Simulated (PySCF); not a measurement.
# CH3I (methyl iodide) at CCSD(T)/def2-SVPD (core potential)

Aim: the vertical electron affinity of CH3I (methyl iodide) at CCSD(T)/def2-SVPD (core potential), from 2 runs. Input form: a Python script.

The calculation is run with PySCF 2.14.0.

1 further run of the same task is left out (set aside as unsound or not needed).

**Experimental background.**

The most precise values here come from optical frequency comb Fourier transform spectroscopy of the vapour in a multipass cell at 296 K. A fit to the ν₄ band, the degenerate asymmetric C–H stretch, places its origin at 3060.07846 ± 0.00003 cm⁻¹ [1]. The hot band ν₃+ν₄−ν₃ has its origin at 3062.04686 ± 0.00005 cm⁻¹ [1]; it starts from a molecule already excited in ν₃, the C–I stretch, and so is not a fundamental. The same fits give A = 5.144014 ± 0.000002 and B = 0.25033919 ± 0.00000003 cm⁻¹ for the v₄ = 1 state, and A = 5.147074 ± 0.000009 and B = 0.24852518 ± 0.00000002 cm⁻¹ for v₃ = v₄ = 1 [1]. These are constants of vibrationally excited states; for the ground state, a reference work gives B₀ = 0.250217 cm⁻¹ [3], and the 7501.31 MHz of another [2] is the same value in other units. The symmetric stretch ν₁ is centred at 2971 cm⁻¹ in the comb spectrum [1], against a compiled 2953.2 cm⁻¹ [3]; Fermi resonance with 2ν₅, and the way it is allowed for, may explain the difference. The other compiled fundamentals are ν₂ = 1250.8, ν₃ = 533.2, ν₅ = 1438.2 and ν₆ = 882.7 cm⁻¹, with ν₄ at 3060.3 cm⁻¹ [3].

The remaining values are taken from reference works and are not offered as fine tests. The C–H bond length is listed as 1.100 ± 0.01 Å, a dated value that is probably too long, and the C–I length as 2.140 ± 0.005 Å, both from spectroscopy [4]; another reference work gives 2.132 Å for C–I [5]. The dipole moment is given as 1.62 D [7] and, in an older value, as 1.59 D [6]. An older mean polarisability is 7.29 × 10⁻²⁴ cm³ [13]. The first ionisation energy is listed as 9.538 eV [3], and photoelectron values are 9.54 eV (vertical, e orbital) and 9.55 eV (adiabatic, to the ²E₃/₂ cation) [8]; the order of the last two is not significant at this precision. The A–X absorption continuum peaks at 38600 cm⁻¹ [3]. The C–I bond strength is 239 kJ/mol [11], or about 2.5 eV, while an old thermochemical value of 2.33 eV [3] appears too low. Relative to a static calculation without spin–orbit coupling, the C–H stretching fundamentals lie roughly 4 % below the harmonic wavenumbers, and spin–orbit coupling lowers both the first ionisation energy and the C–I dissociation energy by roughly 0.3 eV, the latter being lowered by a further 0.2 eV or so by zero-point motion. The gas-phase enthalpy of formation is 14.4 kJ/mol [10] and the proton affinity 691.7 kJ/mol [9]. The ¹²⁷I quadrupole coupling constant in the gas is −1934 MHz, and −1929 MHz in the deuterated species [12].

Sources

[1] "Line Positions and Intensities of the {\nu}$_4$ Band of Methyl Iodide Using Mid-Infrared Optical Frequency Comb Fourier Transform Spectroscopy" (2020, arXiv:2007.03718)
[2] a printed reference work, on rotational energy levels of symmetric rotor molecules
[3] a printed reference work, on electronic states and constants of methyl halide molecules
[4] a printed reference work, on bond lengths and angles of small carbon compounds
[5] a printed reference work, on hydrolysis kinetics and structure of acyl halides
[6] a printed reference work, on direct reactions of metals with organic halides
[7] a printed reference work, on permittivity and dipole moments of gases
[8] a printed reference work, on ionization energies of small gas-phase molecules
[9] a printed reference work, on gas-phase proton affinities of small molecules
[10] a printed reference work, on standard thermodynamic properties of chemical substances
[11] a printed reference work, on naming, properties and preparation of alkyl halides
[12] a printed reference work, on iodine nuclear quadrupole resonance frequencies and coupling constants
[13] a printed reference work, on dielectric and polar properties of organic molecules

The runs below aren't set against these values.

## Step 1: The structure to begin with

The species is CH3I (5 atoms), meant as a singlet with charge 0. As SMILES, `CI`. Geometry: relaxed at PBE0-D4/def2-TZVP.

Bond lengths: C1–I2 2.129 Å, C1–H3 1.086 Å, C1–H4 1.086 Å, C1–H5 1.086 Å. Angles: I2–C1–H3 107.7°, I2–C1–H4 107.7°, I2–C1–H5 107.7°, H3–C1–H4 111.2°, H3–C1–H5 111.2°, H4–C1–H5 111.2°.

## Step 2: A single-point energy at CCSD(T)/def2-SVPD (core potential)

Contents of calc.py:

```python
from pyscf import gto, scf, cc

molecule = gto.Mole()
molecule.atom = '''
C   -0.044100  -0.162730   0.153180
I    0.368060   1.358130  -1.278460
H    0.760650  -0.889590   0.103440
H   -0.088230   0.307420   1.130650
H   -0.996380  -0.613220  -0.108810
'''
molecule.charge = 0
molecule.ecp = {'I': 'def2-svp'}
molecule.spin = 0
molecule.verbose = 3
molecule.max_memory = 1860
molecule.basis = 'def2-svpd'
molecule.build()

mf = scf.RHF(molecule)
mf.conv_tol = 1e-10
mf.kernel()
if not mf.converged:
    mf = mf.newton().run(mf.mo_coeff, mf.mo_occ)

mycc = cc.CCSD(mf, frozen=5)
mycc.kernel()
e_t = mycc.ccsd_t()
etot = mycc.e_tot + e_t
print('Final energy', etot)
```

Launch:

```sh
$ OMP_NUM_THREADS=1 python calc.py
```

The program printed:

```text
converged SCF energy = -336.235935079979
E(CCSD) = -336.546636701075  E_corr = -0.3107016210963586
CCSD(T) correction = -0.0094086213347187
Final energy -336.5560453224097
```

Run time: 23 s. Hardware: 1 thread of Arm Neoverse V1, shared host; peak memory 0.35 GiB.

## Step 3: The doublet anion, same level

Contents of job.py:

```python
from pyscf import gto, scf, cc

mol = gto.M(
    atom='''
C     -0.044100    -0.162730     0.153180
I      0.368060     1.358130    -1.278460
H      0.760650    -0.889590     0.103440
H     -0.088230     0.307420     1.130650
H     -0.996380    -0.613220    -0.108810
''',
    basis='def2-svpd',
    spin=1,
    verbose=3,
    charge=-1,
    ecp={'I': 'def2-svp'},
    max_memory=1860,
)

mf = scf.UHF(mol)
mf.conv_tol = 1e-10
mf.kernel()
if not mf.converged:
    mf = mf.newton().run(mf.mo_coeff, mf.mo_occ)

mycc = cc.CCSD(mf, frozen=5)
mycc.kernel()
e_t = mycc.ccsd_t()
etot = mycc.e_tot + e_t
print('E(%s) = %.9f' % ('CCSD(T)', etot))
```

Launch:

```sh
$ OMP_NUM_THREADS=1 python job.py
```

The program printed:

```text
converged SCF energy = -336.184502199719  <S^2> = 0.76164788  2S+1 = 2.0116142
E(UCCSD) = -336.5124609037276  E_corr = -0.3279587040088944
UCCSD(T) correction = -0.0110764504818643
E(CCSD(T)) = -336.523537354
```

Run time: 2.6 min. Hardware: 1 thread of Arm Neoverse V1, shared host; peak memory 1.3 GiB.

## Step 4: Outcome

Level: CCSD(T)/def2-SVPD (core potential), 5 core orbitals frozen.

| quantity | value |
| --- | --- |
| singlet CH3I: total energy | -336.55605 Eh |
| singlet CH3I: dipole moment (Hartree–Fock density) | 1.95 D |
| singlet CH3I: HOMO energy (Hartree–Fock orbitals) | -9.84 eV |
| singlet CH3I: LUMO energy (Hartree–Fock orbitals) | 1.54 eV |
| singlet CH3I: HOMO–LUMO gap (Hartree–Fock orbitals) | 11.38 eV |
| singlet CH3I: correlation energy (5 core orbitals frozen) | -320.1 mEh |
| singlet CH3I: (T) correction | -9.41 mEh |
| singlet CH3I: T1 diagnostic | 0.008 |
| doublet anion: total energy | -336.52354 Eh |
| doublet anion: HOMO energy (Hartree–Fock orbitals) (highest over α and β) | 1.17 eV |
| doublet anion: LUMO energy (Hartree–Fock orbitals) (lowest over α and β) | 5.45 eV |
| doublet anion: correlation energy (5 core orbitals frozen) | -339.0 mEh |
| doublet anion: (T) correction | -11.08 mEh |
| doublet anion: ⟨S²⟩ of the reference determinant | 0.762 |
| doublet anion: T1 diagnostic | 0.017 |
| vertical electron affinity (to the doublet anion) | -0.885 eV |

In words: The anion lies 0.88 eV (20.4 kcal/mol) above the neutral: the electron isn't bound at this level, and such a value depends on the basis. Mulliken charges (singlet CH3I) of the mean-field density run from -0.43 on C1 to +0.13 on H4; in a basis this large or diffuse they mean little. The triples (singlet CH3I) make up 2.9 % of the correlation energy. Mulliken charges (doublet anion) of the mean-field density run from -1.07 on I2 to +0.06 on H3; in a basis this large or diffuse they mean little. The triples (doublet anion) make up 3.3 % of the correlation energy. The HOMO (doublet anion) lies at positive energy, 1.17 eV: the electron is unbound at this level or held by a compact basis; values depend on the basis.
